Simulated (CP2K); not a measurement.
**CH3NO (formamide) at 4 levels**

We compute a comparison of 4 runs (HF/STO-3G, AM1, DFTB2-UFF, PM3) of CH3NO (formamide). 

Program for the calculation: CP2K 2026.2.

3 further runs of the same task are left out: 3 that didn't finish.

**Experimental background.**

For gaseous formamide, a reference work gives a total dipole moment of 3.73 D [9], and another gives a proton affinity of 822.2 kJ/mol [8]. The compiled adiabatic ionisation energy from photoelectron spectroscopy is 10.13 eV, for removal of an electron from the 10a′ orbital [1]. A second compilation puts the first ionisation energy at 10.16 eV [2]. The vertical energy for the same orbital is 10.32 eV [1]. The 0.19 eV between the vertical and adiabatic values from the photoelectron work is a difference of definition, since only the adiabatic one includes relaxation of the ion's geometry. Deeper vertical ionisations are compiled at 14.18 eV (9a′), 14.75 eV (1a″) and 16.30 eV (8a′) [1]. The one-bond ¹³C–H coupling of the formyl group, from ¹³C NMR, is compiled as 188.3 Hz [10]; such couplings are normally measured in liquids, not in the gas.

The vibrational frequencies below belong to formamide in ices, not to the free molecule. The nearest to isolated conditions come from infrared absorption of formamide diluted in other ices at 15 K. In CO ice the C=O stretch lies at 1717.2 cm⁻¹, the NH₂ scissor at 1588.9 cm⁻¹ and the CH bend at 1393.9 cm⁻¹ [7]. In CO₂ ice the same modes appear at 1703.7, 1591.6 and 1398.0 cm⁻¹, the last being the main peak of its band [7]. A CN-stretch peak at 1277.0 cm⁻¹ in CO₂ ice weakens on warming, which the source takes as indicating the monomer, with a second peak assigned to the dimer [7].

Formamide ice deposited on gold, with some CO₂ as a pollutant, was measured at 15 K by reflection–absorption infrared spectroscopy. It shows the C=O stretch at 1683 cm⁻¹, the C–H stretch at 2886 cm⁻¹ and N–H stretches at 3169 and 3313 cm⁻¹ [5]. The C=O stretch thus differs by 34 cm⁻¹ between this ice and the dilute CO mixture. Stronger hydrogen bonding between formamide molecules is the likely main cause, as it lowers both C=O and N–H stretching frequencies.

Less direct are the bands that grow at 1698, 1390 and 1325 cm⁻¹ when a CO:NH₃ ice, deposited on CsI at 11 K, is irradiated with ultraviolet light. They are assigned to formamide by their match with its bands in a CO:NH₃:NH₂CHO mixture [6].

The thermochemical values are the most doubtful. The gas-phase enthalpy of formation is compiled as −46.5 kcal/mol [3] and as −193.9 kJ/mol [4]. The first is an older value, and both are more negative than the modern one, about −45 kcal/mol. The atomization enthalpy of 546.7 kcal/mol [3] rests on the older value and is therefore probably too large by one or two kcal/mol. A static calculation of the atomization energy should lie above the measured enthalpy by roughly 20 kcal/mol, because zero-point energy outweighs the thermal terms.

Sources

[1] a printed reference work, on ionization energies of small gas-phase molecules
[2] a printed reference work, on gas-phase proton affinities and ionisation energies
[3] a printed reference work, on atomization energies and formation heats of organic molecules
[4] a printed reference work, on standard thermodynamic properties of chemical substances
[5] "Hydrogenation at low temperatures does not always lead to saturation: the case of HNCO" (2015, arXiv:1502.03282)
[6] "Formation of NH2CHO and CH3CHO upon UV photoprocessing of interstellar ice analogs" (2020, arXiv:2004.01151)
[7] "The hunt for formamide in interstellar ices: A toolkit of laboratory infrared spectra in astronomically relevant ice mixtures and comparisons to ISO, Spitzer, and JWST observations" (2023, arXiv:2307.04790)
[8] a printed reference work, on gas-phase proton affinities of small molecules
[9] a printed reference work, on gas-phase electric dipole moments of small molecules
[10] a printed reference work, on carbon-13 NMR shifts and coupling constants

The runs below aren't set against these values.

### Step 1. The system as given

CH3NO: 6 atoms, total charge 0, spin state singlet. As SMILES, `NC=O`. The N1–H4 distance was set to 2.214 Å, away from the relaxed value. At this shape a bond of the SMILES string is far longer than usual.

Bond lengths: N1–C2 1.351 Å, C2–O3 1.206 Å, N1–H5 1.003 Å, C2–H6 1.107 Å. Angles: N1–C2–O3 125.0°, N1–C2–H6 112.3°, O3–C2–H6 122.7°, C2–N1–H5 121.3°.

### Step 2. A single-point energy at HF/STO-3G (run 1)

Input file mol.inp:

```
&GLOBAL
  PROJECT mol
  RUN_TYPE ENERGY
  PRINT_LEVEL MEDIUM
&END GLOBAL
&FORCE_EVAL
  METHOD QUICKSTEP
  &DFT
    BASIS_SET_FILE_NAME ./sto_3g.basis
    POTENTIAL_FILE_NAME POTENTIAL
    &QS
      METHOD GAPW
      EPS_DEFAULT 1.0E-10
    &END QS
    &MGRID
      CUTOFF 280
      REL_CUTOFF 50
      NGRIDS 4
    &END MGRID
    &POISSON
      PERIODIC NONE
      POISSON_SOLVER MULTIPOLE
    &END POISSON
    # self-consistent field
    &SCF
      SCF_GUESS ATOMIC
      EPS_SCF 1.0E-07
      MAX_SCF 100
      ADDED_MOS 10
      &DIAGONALIZATION
        ALGORITHM STANDARD
      &END DIAGONALIZATION
      &MIXING
        METHOD DIRECT_P_MIXING
        ALPHA 0.4
      &END MIXING
    &END SCF
    &XC
      &XC_FUNCTIONAL NONE
      &END XC_FUNCTIONAL
      &HF
        FRACTION 1
        &SCREENING
          EPS_SCHWARZ 1.0E-10
        &END SCREENING
        &MEMORY
          MAX_MEMORY 1050
        &END MEMORY
      &END HF
    &END XC
    # extra output
    &PRINT
      &MOMENTS
        PERIODIC F
        REFERENCE COM
        MAX_MOMENT 1
      &END MOMENTS
      &MO ON
        ENERGIES T
        OCCUPATION_NUMBERS T
        NDIGITS 6
        &EACH
          QS_SCF 0
        &END EACH
        ADD_LAST NUMERIC
      &END MO
      &LOWDIN ON
      &END LOWDIN
      &HIRSHFELD OFF
      &END HIRSHFELD
      &MO_MOLDEN ON
        NDIGITS 8
      &END MO_MOLDEN
    &END PRINT
  &END DFT
  # atoms, cell and kinds
  &SUBSYS
    &CELL
      ABC 9.6 10.2 8.5
      PERIODIC NONE
    &END CELL
    &COORD
      SCALED T
      N    0.53733583   0.48237926   0.46524571
      C    0.50921396   0.59538613   0.54179982
      O    0.39529312   0.62882142   0.58613394
      H    0.36547250   0.34417662   0.41386606
      H    0.63452750   0.45997534   0.43118924
      H    0.60360354   0.65582338   0.56028100
    &END COORD
    &KIND N
      BASIS_SET STO-3G
      POTENTIAL ALL
      LEBEDEV_GRID 194
      RADIAL_GRID 100
    &END KIND
    &KIND C
      BASIS_SET STO-3G
      POTENTIAL ALL
      LEBEDEV_GRID 194
      RADIAL_GRID 100
    &END KIND
    &KIND O
      BASIS_SET STO-3G
      POTENTIAL ALL
      LEBEDEV_GRID 194
      RADIAL_GRID 100
    &END KIND
    &KIND H
      BASIS_SET STO-3G
      POTENTIAL ALL
      LEBEDEV_GRID 194
      RADIAL_GRID 100
    &END KIND
  &END SUBSYS
&END FORCE_EVAL
```

On the command line:

```
OMP_NUM_THREADS=1 cp2k.psmp mol.inp > mol.out
```

Log:

```text
CP2K| version string:                                       CP2K version 2026.2
[...]
 GLOBAL| Method name                                                        CP2K
[...]
 GLOBAL| Run type                                                         ENERGY
[...]
 DFT| Spin restricted Kohn-Sham (RKS) calculation                            RKS
 DFT| Multiplicity                                                             1
[...]
 DFT| Charge                                                                   0
[...]
 QS| Method:                                                                GAPW
[...]
 QS| Density cutoff [a.u.]:                                                140.0
[...]
 QS| Relative density cutoff [a.u.]:                                        25.0
[...]
                             - Atoms:                                          6
[...]
                             - Spherical basis functions:                     18
[...]
 Number of electrons:                                                         24
[...]
     1 P_Mix/Diag. 0.40E+00    0.5     1.30354943      -166.2700243412 -1.66E+02
[...]
    26 DIIS/Diag.  0.16E-06    0.2     0.00000004      -166.3511148647 -5.68E-14
  *** SCF run converged in    26 steps ***
[...]
  Overlap energy of the core charge distribution:               0.00000320696423
  Self energy of the core charge distribution:               -154.05386546671252
  Core Hamiltonian energy:                                    -17.67475996542775
  Hartree energy:                                              50.46802328517161
  Exchange-correlation energy:                                  0.00000000000000
  Hartree-Fock Exchange energy:                               -21.03606885113508
[...]
 ENERGY| Total FORCE_EVAL ( QS ) energy [hartree]           -166.351114864713367
[...]
```

Run time: 5.7 s. Hardware: 1 thread of Arm Neoverse V2, shared host; peak memory 0.47 GiB.

### Step 3. The energy at AM1 (run 2)

Input file molecule.xyz:

```xyz
6

N      1.035668     0.177877    -0.094793
C      0.765698     1.330547     0.555917
O     -0.327942     1.671587     0.932757
H     -0.614220    -1.231790    -0.531520
H      1.968708    -0.050643    -0.384273
H      1.671838     1.947007     0.713007
```

Input file qs.inp:

```
&GLOBAL
 PROJECT qs
 RUN_TYPE ENERGY
 PRINT_LEVEL MEDIUM
&END GLOBAL

&FORCE_EVAL
 METHOD QUICKSTEP
 &DFT
  &QS
   METHOD AM1
   EPS_DEFAULT 1.0E-10
   &SE
    &COULOMB
     CUTOFF [angstrom] 50
     RC_RANGE [angstrom] 0
    &END COULOMB
    &EXCHANGE
     CUTOFF [angstrom] 50
     RC_RANGE [angstrom] 0
    &END EXCHANGE
   &END SE
  &END QS
  &POISSON
   PERIODIC NONE
   POISSON_SOLVER ANALYTIC
  &END POISSON
  &SCF
   SCF_GUESS ATOMIC
   EPS_SCF 1.0E-06
   MAX_SCF 100
   ADDED_MOS 8
   &DIAGONALIZATION
    ALGORITHM STANDARD
   &END DIAGONALIZATION
   &MIXING
    METHOD DIRECT_P_MIXING
    ALPHA 0.4
   &END MIXING
  &END SCF
  &PRINT
   &MOMENTS
    PERIODIC F
    REFERENCE COM
    MAX_MOMENT 1
   &END MOMENTS
   &MO ON
    ENERGIES T
    OCCUPATION_NUMBERS T
    NDIGITS 6
    &EACH
     QS_SCF 0
    &END EACH
    ADD_LAST NUMERIC
   &END MO
   &HIRSHFELD OFF
   &END HIRSHFELD
  &END PRINT
 &END DFT
 &SUBSYS
  &CELL
   ABC 18.6 19.2 17.5
   PERIODIC NONE
  &END CELL
  &TOPOLOGY
   COORD_FILE_NAME molecule.xyz
   COORD_FILE_FORMAT XYZ
   &CENTER_COORDINATES
   &END CENTER_COORDINATES
  &END TOPOLOGY
 &END SUBSYS
&END FORCE_EVAL
```

On the command line:

```
OMP_NUM_THREADS=1 cp2k.psmp -i qs.inp -o qs.out
```

Log:

```text
CP2K| version string:                                       CP2K version 2026.2
[...]
 GLOBAL| Method name                                                        CP2K
[...]
 GLOBAL| Run type                                                         ENERGY
[...]
 *** WARNING in qs_environment.F:2210 :: More added MOs requested than     ***
 *** available. The full set of unoccupied MOs will be used. Use           ***
 *** 'ADDED_MOS -1' to always use all available MOs and to get rid of this ***
[...]
                             - Atoms:                                          6
[...]
                             - Spherical basis functions:                     15
[...]
 Number of electrons:                                                         18
[...]
     1 P_Mix/Diag. 0.40E+00    0.0     0.88177101       -20.8877564761 -2.09E+01
[...]
    21 DIIS/Diag.  0.50E-06    0.0     0.00000041       -25.3800108831 -1.39E-12
  *** SCF run converged in    21 steps ***
  Core-core repulsion energy [eV]:                            877.11297753080396
  Core Hamiltonian energy [eV]:                             -1138.45919684899604
  Two-electron integral energy [eV]:                         -858.55799821004587
  Electronic energy [eV]:                                   -1567.73819595401892
  Total energy [eV]:                                         -690.62521842321496
  Atomic reference energy [eV]:                               695.18376419713525
  Heat of formation [kcal/mol]:                               105.12257119223048
[...]
 SE_DIPOLE| Moment [Debye]         -1.20063361       3.17931274       1.88091305
 SE_DIPOLE| Derivative [a.u.]       0.00000000       0.00000000       0.00000000
 ENERGY| Total FORCE_EVAL ( QS ) energy [hartree]            -25.380010883085468
[...]
```

It took 0.2 s on 1 thread of Arm Neoverse V2, shared host.

Run 3 isn't shown in full; the table further down has it.

### Step 4. A single-point energy at PM3 (run 4)

Input file gas.inp:

```
&GLOBAL
    PROJECT gas
    RUN_TYPE ENERGY
    PRINT_LEVEL MEDIUM
&END GLOBAL

&FORCE_EVAL
    METHOD Quickstep
    &DFT
        # Quickstep
        &QS
            METHOD PM3
            EPS_DEFAULT 1.0E-10
            &SE
                &COULOMB
                    CUTOFF [angstrom] 50
                    RC_RANGE [angstrom] 0
                &END COULOMB
                &EXCHANGE
                    CUTOFF [angstrom] 50
                    RC_RANGE [angstrom] 0
                &END EXCHANGE
            &END SE
        &END QS
        # cluster boundary conditions
        &POISSON
            PERIODIC NONE
            POISSON_SOLVER ANALYTIC
        &END POISSON
        &SCF
            SCF_GUESS ATOMIC
            EPS_SCF 1.0E-06
            MAX_SCF 80
            ADDED_MOS 2
            &DIAGONALIZATION
                ALGORITHM STANDARD
            &END DIAGONALIZATION
            &MIXING
                METHOD DIRECT_P_MIXING
                ALPHA 0.4
            &END MIXING
        &END SCF
        # extra output
        &PRINT
            &MOMENTS
                PERIODIC F
                REFERENCE COM
                MAX_MOMENT 1
            &END MOMENTS
            &MO ON
                ENERGIES T
                OCCUPATION_NUMBERS T
                NDIGITS 6
                &EACH
                    QS_SCF 0
                &END EACH
                ADD_LAST NUMERIC
            &END MO
            &HIRSHFELD OFF
            &END HIRSHFELD
        &END PRINT
    &END DFT
    # atoms, cell and kinds
    &SUBSYS
        &CELL
            ABC 12.6 13.2 11.5
            PERIODIC NONE
        &END CELL
        &COORD
            N      1.035668     0.177877    -0.094793
            C      0.765698     1.330547     0.555917
            O     -0.327942     1.671587     0.932757
            H     -0.614220    -1.231790    -0.531520
            H      1.968708    -0.050643    -0.384273
            H      1.671838     1.947007     0.713007
        &END COORD
        &TOPOLOGY
            &CENTER_COORDINATES
            &END CENTER_COORDINATES
        &END TOPOLOGY
    &END SUBSYS
&END FORCE_EVAL
```

On the command line:

```
OMP_NUM_THREADS=1 cp2k.psmp gas.inp > gas.out
```

Log:

```text
CP2K| version string:                                       CP2K version 2026.2
[...]
 GLOBAL| Method name                                                        CP2K
[...]
 GLOBAL| Run type                                                         ENERGY
[...]
                             - Atoms:                                          6
[...]
                             - Spherical basis functions:                     15
[...]
 Number of electrons:                                                         18
[...]
     1 P_Mix/Diag. 0.40E+00    0.0     0.77616656       -18.3883958695 -1.84E+01
[...]
    18 DIIS/Diag.  0.11E-06    0.0     0.00000034       -22.5971554978 -2.52E-12
  *** SCF run converged in    18 steps ***
  Core-core repulsion energy [eV]:                            864.21405310122452
  Core Hamiltonian energy [eV]:                              -990.47861249893072
  Two-electron integral energy [eV]:                         -977.27062584028749
  Electronic energy [eV]:                                   -1479.11392541907458
  Total energy [eV]:                                         -614.89987231784994
  Atomic reference energy [eV]:                               619.07728819713509
  Heat of formation [kcal/mol]:                                96.33350633047669
[...]
 SE_DIPOLE| Moment [Debye]         -2.24666058       1.95075193       1.42911101
 SE_DIPOLE| Derivative [a.u.]       0.00000000       0.00000000       0.00000000
 ENERGY| Total FORCE_EVAL ( QS ) energy [hartree]            -22.597155497833906
[...]
```

Run time: 0.2 s. Hardware: 1 thread of Arm Neoverse V2, shared host.

### Step 5. Overview of the runs

| run | level | scheme | SCF convergence threshold | energy (Eh) | dipole moment (D) | HOMO energy (eV) | LUMO energy (eV) | wall time |
| --- | --- | --- | --- | --- | --- | --- | --- | --- |
| 1 | HF/STO-3G | GAPW | 1e-07 | -166.351115 | 2.76 | -7.58 | 1.56 | 5.7 s |
| 2 | AM1 | – | 1e-06 | -25.380011 | 3.88 | -9.35 | -2.50 | 0.2 s |
| 3 | DFTB2-UFF | – | 1e-07 | -8.330005 | 2.58 | – | – | 0.6 s |
| 4 | PM3 | – | 1e-06 | -22.597155 | 3.30 | -9.80 | -2.47 | 0.2 s |

### Step 6. Summary of results

| quantity | value |
| --- | --- |
| run 4: total energy | -22.59716 Eh |
| run 4: dipole moment | 3.30 D |
| run 4: HOMO energy | -9.80 eV |
| run 4: LUMO energy | -2.47 eV |
| run 4: HOMO–LUMO gap | 7.33 eV |
| run 4: heat of formation | 96.3 kcal/mol |

The dipole moment (its size) runs from 2.58 D (DFTB2-UFF) to 3.88 D (AM1). Some of these are taken from atomic charges alone. Over runs 1, 2, 4 the HOMO–LUMO gap runs from 6.84 eV (AM1) to 9.14 eV (HF/STO-3G). The two ends differ in method and basis and Hamiltonian. In run 1 the basis is minimal, so the values are rough. In runs 1, 2, 3, 4 a closed-shell determinant meets a far-stretched bond, which it describes badly. Force-field and semi-empirical energies have zeros of their own, so their totals don't compare. All runs together took 6.7 s, the longest 5.7 s.
